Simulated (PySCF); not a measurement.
# C₃H₂O: excited-state relaxation

What do calculations give for the excited-state relaxation of C₃H₂O (`C#CC=O`)?

Programs: PySCF 2.14.0, with routines of our own; each step states its level. All values are computed. Atoms count from 0.

**What is known from experiment.**

Propynal (HC≡C–CHO), free molecule: measured structure, rotational constants and dipole moment

Rotational spectroscopy gives the most precise data. A least-squares fit to Fourier-transform microwave and millimetre-wave lines of the main isotopologue in the gas phase, new lines being combined with literature ones, yields A = 68035.25798 ± 0.00032 MHz, B = 4826.223741 ± 0.000022 MHz and C = 4499.591856 ± 0.000023 MHz (S reduction, Iʳ representation) [2]. An earlier fit tabulated beside it differs by about 1 kHz in A and 0.1 kHz in B and C [2]. The constants belong to the ground vibrational state, and zero-point motion changes them by far more than these uncertainties, so constants computed from an equilibrium geometry need a vibrational correction before comparison.

Electron diffraction on the gas, analysed together with microwave data, gives the individual bond lengths and angles. A reference work lists these thermal-average (r_g) distances from a 1972 study: C≡C 1.211 ± 0.006 Å, C=O 1.214 ± 0.005 Å, C–C 1.4527 ± 0.0023 Å, acetylenic C–H 1.085 ± 0.007 Å and aldehyde C–H 1.130 ± 0.006 Å [1]. The C≡C and C=O lengths differ by less than their uncertainties, whereas the aldehyde C–H bond is clearly longer than the acetylenic one.

The angles from the same study refer to the zero-point average structure: C–C=O is 124.2 ± 0.2°, O=C–H 122.1 ± 0.8° and C≡C–C 178.6 ± 0.3° [1]. The chain is thus slightly bent, with the triple bond anti to C=O [1]. Because distances and angles are averaged differently, they do not form a single consistent geometry.

For the total electric dipole moment, a reference work gives 2.47 D [3], slightly above the usual value of about 2.4 D.

Sources

[1] a printed reference work, on gas-phase structures of small organic molecules
[2] "High Spectral Resolution Observations of Propynal (HCCCHO) towards TMC-1 from the GOTHAM Large Program on the Green Bank Telescope" (2024, arXiv:2409.16435)
[3] a printed reference work, on electric dipole moments of carbon-containing molecules

The runs below aren't set against these values.

### 1 The starting structure

6 atoms, charge 0, multiplicity 1; geometry from: GFN2-xTB.

### 2 Relaxing the molecule at PBE0/def2-TZVP

Job settings and geometry (Å):

```
{"job": {"xc": "PBE0", "basis": "def2-TZVP", "grid": 1, "kind": "geom"}, "charge": 0, "multiplicity": 1}
C      1.448436    -0.097381     0.473883
C      0.308594    -0.027579     0.099541
C     -1.048884     0.054215    -0.344615
O     -1.850299    -0.838863    -0.309866
H      2.446659    -0.148110     0.799085
H     -1.301383     1.059709    -0.739602
```

Started as:

```sh
> OMP_NUM_THREADS=1 python excited_run.py task.json out
```

One launch serves the whole session: the jobs run in the order shown.

Log:

```text
step   0  E = -190.49807859  max force = 0.011179
step   1  E = -190.49856041  max force = 0.003418
step   2  E = -190.49844799  max force = 0.006403
step   3  E = -190.49858407  max force = 0.001839
step   4  E = -190.49862172  max force = 0.001937
step   5  E = -190.49859378  max force = 0.003619
step   6  E = -190.49864695  max force = 0.000870
step   7  E = -190.49865196  max force = 0.000245
optimisation converged
```

It took 44 s on 1 thread of AMD EPYC, shared host; peak memory 0.46 GiB.

Step by step: (the energy doesn't fall at every step)

```csv
step,energy from step 0 (eV),largest force component (eV/Å)
0,0.0000,0.5748
1,-0.0131,0.1758
2,-0.0101,0.3293
3,-0.0138,0.0946
4,-0.0148,0.0996
5,-0.0140,0.1861
6,-0.0155,0.0447
7,-0.0156,0.0126
```

Distances of close pairs at the start and the end, largest changes first:

```csv
bond,before (Å),after (Å),change (Å)
C0–H4,1.051,1.066,+0.015
C1–C2,1.431,1.444,+0.013
C2–H5,1.109,1.106,-0.003
C2–O3,1.200,1.202,+0.002
C0–C1,1.202,1.202,+0.000
```

The next job starts from the end point, and lists it.

```csv
at the end point,value
point group (found at 0.08 Å tolerance),Cs
"rotational constants (GHz, main isotopes)","69.370, 4.852, 4.535"
dipole moment (D),2.92
```

### 3 Excited-state relaxation: TDDFT PBE0/def2-TZVP

Job settings and geometry (Å):

```
{"job": {"kind": "xopt", "state": "S1", "method": "TDDFT", "freq": true, "xc": "PBE0", "basis": "def2-TZVP", "grid": 1}, "charge": 0, "multiplicity": 1}
C      1.554202    -0.108170     0.526346
C      0.419547    -0.083879     0.130863
C     -0.936386     0.016398    -0.355083
O     -1.681864    -0.920676    -0.461904
H      2.558269    -0.150782     0.880647
H     -1.247492     1.042172    -0.629074
```

With the program's defaults for keys left out, this is: TDDFT PBE0/def2-TZVP excited-state geometry optimisation, gas phase.

Log:

```text
final grid: 25664 points
cycle   1  E = -190.3757740884  dE =  6.471e-01  |g| = 7.819e-01  |ddm| = 2.302e+00
cycle   2  E = -189.9354916209  dE =  4.403e-01  |g| = 1.678e+00  |ddm| = 6.343e+00
cycle   3  E = -190.4934279905  dE = -5.579e-01  |g| = 1.390e-01  |ddm| = 5.555e+00
cycle   4  E = -190.4975619563  dE = -4.134e-03  |g| = 6.601e-02  |ddm| = 1.726e-01
cycle   5  E = -190.4985575453  dE = -9.956e-04  |g| = 1.937e-02  |ddm| = 8.966e-02
cycle   6  E = -190.4986238982  dE = -6.635e-05  |g| = 1.064e-02  |ddm| = 2.298e-02
cycle   7  E = -190.4986511600  dE = -2.726e-05  |g| = 1.939e-03  |ddm| = 1.210e-02
cycle   8  E = -190.4986519122  dE = -7.522e-07  |g| = 4.574e-04  |ddm| = 5.540e-03
cycle   9  E = -190.4986519590  dE = -4.683e-08  |g| = 5.736e-05  |ddm| = 5.795e-04
cycle  10  E = -190.4986519599  dE = -9.463e-10  |g| = 1.416e-05  |ddm| = 2.122e-04
converged SCF energy = -190.4986519599

vertical S1 at the ground-state geometry: 3.7959 eV
step    E(state)/Eh    max force   excitation/eV  root
  0    -190.35310615   0.141409     3.9291      1
  1    -190.37024651   0.016036     3.0753      1
  2    -190.37239224   0.010673     3.0355      1
  3    -190.37320391   0.005534     3.0208      1
  4    -190.37341112   0.001600     2.9917      1
  5    -190.37344643   0.000858     2.9993      1
  6    -190.37345217   0.000679     3.0024      1
  7    -190.37347224   0.000857     3.0093      1
  8    -190.37347883   0.000621     3.0079      1
  9    -190.37348084   0.000164     3.0046      1
optimisation converged
vertical emission 3.0046 eV, adiabatic 3.4061 eV, Stokes shift 0.7913 eV, reorganisation 0.3899 (excited) and 0.4014 eV (ground)
in toluene: absorption 3.8673 eV (f = 0.0002, root 1), emission 3.1143 eV (f = 0.0002, root 1)
in dichloromethane: absorption 3.9327 eV (f = 0.0003, root 1), emission 3.2081 eV (f = 0.0002, root 1)
zero-point change -0.0938 eV, 0-0 energy 3.3123 eV
frequencies of the excited state (cm-1): 174 337 396 491 544 719 983 1162 1482 2130 3033 3483
```

Run time: 11 min. Hardware: 1 thread of AMD EPYC, shared host; peak memory 0.56 GiB.

In short:

```csv
quantity,value
"vertical absorption, S1",3.80 eV
"adiabatic energy, S1",3.41 eV
"vertical emission, S1",3.00 eV
"Stokes shift, S1",0.79 eV
"geometry moved (RMSD), S1",0.051 Å
```

Bonds of the start that changed most:

```csv
bond,start (Å),end (Å)
C2–O3,1.202,1.297
C1–C2,1.444,1.369
C0–C1,1.202,1.216
C2–H5,1.106,1.097
C0–H4,1.066,1.064
```

### 4 Excited-state relaxation: UKS PBE0/def2-TZVP

Job settings and geometry (Å):

```
{"job": {"kind": "xopt", "state": "T1", "method": "UKS", "freq": true, "xc": "PBE0", "basis": "def2-TZVP", "grid": 1}, "charge": 0, "multiplicity": 1}
C      1.554202    -0.108170     0.526346
C      0.419547    -0.083879     0.130863
C     -0.936386     0.016398    -0.355083
O     -1.681864    -0.920676    -0.461904
H      2.558269    -0.150782     0.880647
H     -1.247492     1.042172    -0.629074
```

With the program's defaults for keys left out, this is: UKS PBE0/def2-TZVP excited-state geometry optimisation, gas phase.

Log:

```text
final grid: 25664 points
cycle   1  E = -190.3757740884  dE =  6.471e-01  |g| = 7.819e-01  |ddm| = 2.302e+00
cycle   2  E = -189.9354916209  dE =  4.403e-01  |g| = 1.678e+00  |ddm| = 6.343e+00
cycle   3  E = -190.4934279905  dE = -5.579e-01  |g| = 1.390e-01  |ddm| = 5.555e+00
cycle   4  E = -190.4975619563  dE = -4.134e-03  |g| = 6.601e-02  |ddm| = 1.726e-01
cycle   5  E = -190.4985575453  dE = -9.956e-04  |g| = 1.937e-02  |ddm| = 8.966e-02
cycle   6  E = -190.4986238982  dE = -6.635e-05  |g| = 1.064e-02  |ddm| = 2.298e-02
cycle   7  E = -190.4986511600  dE = -2.726e-05  |g| = 1.939e-03  |ddm| = 1.210e-02
cycle   8  E = -190.4986519122  dE = -7.522e-07  |g| = 4.574e-04  |ddm| = 5.540e-03
cycle   9  E = -190.4986519590  dE = -4.683e-08  |g| = 5.736e-05  |ddm| = 5.795e-04
cycle  10  E = -190.4986519599  dE = -9.463e-10  |g| = 1.416e-05  |ddm| = 2.122e-04
converged SCF energy = -190.4986519599

vertical T1 at the ground-state geometry: 3.1329 eV
step    E(state)/Eh    max force   <S^2>
  0    -190.37693402   0.142029    2.0154
  1    -190.39681592   0.022943    2.0234
  2    -190.39951783   0.012312    2.0228
  3    -190.40043156   0.005385    2.0227
  4    -190.40070175   0.001164    2.0229
  5    -190.40071504   0.000921    2.0229
  6    -190.40072847   0.001081    2.0229
  7    -190.40074401   0.001090    2.0229
  8    -190.40075209   0.000524    2.0228
  9    -190.40075422   0.000419    2.0228
optimisation converged
vertical emission 2.1406 eV, adiabatic 2.6639 eV, Stokes shift 0.9924 eV, reorganisation 0.4690 (excited) and 0.5234 eV (ground)
zero-point change -0.1012 eV, 0-0 energy 2.5627 eV
frequencies of the excited state (cm-1): 188 342 413 420 509 720 1003 1149 1390 2068 3136 3478
```

Run time: 5.8 min. Hardware: 1 thread of AMD EPYC, shared host; peak memory 0.53 GiB.

From this job:

```csv
quantity,value
"vertical gap at the ground-state geometry, T1",3.13 eV
"adiabatic energy, T1",2.66 eV
"vertical gap at the relaxed geometry, T1",2.14 eV
"difference of the two gaps, T1",0.99 eV
"geometry moved (RMSD), T1",0.077 Å
```

Bonds of the start that changed most:

```csv
bond,start (Å),end (Å)
C2–O3,1.202,1.320
C1–C2,1.444,1.371
C2–H5,1.106,1.089
C0–C1,1.202,1.217
C0–H4,1.066,1.064
```

### 5 Summary of results

| quantity | value |
| --- | --- |
| point group | Cs |
| rotational constants (main isotopes) | 69.37, 4.85, 4.53 GHz |
| vertical absorption, S1 (step 3, TDDFT PBE0/def2-TZVP) | 3.80 eV |
| adiabatic energy, S1 (step 3, TDDFT PBE0/def2-TZVP) | 3.41 eV |
| vertical emission, S1 (step 3, TDDFT PBE0/def2-TZVP) | 3.00 eV |
| Stokes shift, S1 (step 3, TDDFT PBE0/def2-TZVP) | 0.79 eV |
| vertical gap at the ground-state geometry, T1 (step 4, UKS PBE0/def2-TZVP) | 3.13 eV |
| adiabatic energy, T1 (step 4, UKS PBE0/def2-TZVP) | 2.66 eV |
| vertical gap at the relaxed geometry, T1 (step 4, UKS PBE0/def2-TZVP) | 2.14 eV |
| difference of the two gaps, T1 (step 4, UKS PBE0/def2-TZVP) | 0.99 eV |

What this shows: The optimisation took 7 steps and gained 0.016 eV; among the close pairs (by a distance rule), C0–H4 changed most, from 1.051 to 1.066 Å. In step 3 (excited-state relaxation), among the bonds C2–O3 changes most, from 1.202 to 1.297 Å. In step 4 (excited-state relaxation), among the bonds C2–O3 changes most, from 1.202 to 1.320 Å. ΔSCF (UKS) and response values aren't on one footing and may follow different states, so their differences aren't method errors alone, and singlets and triplets from the two don't rank.
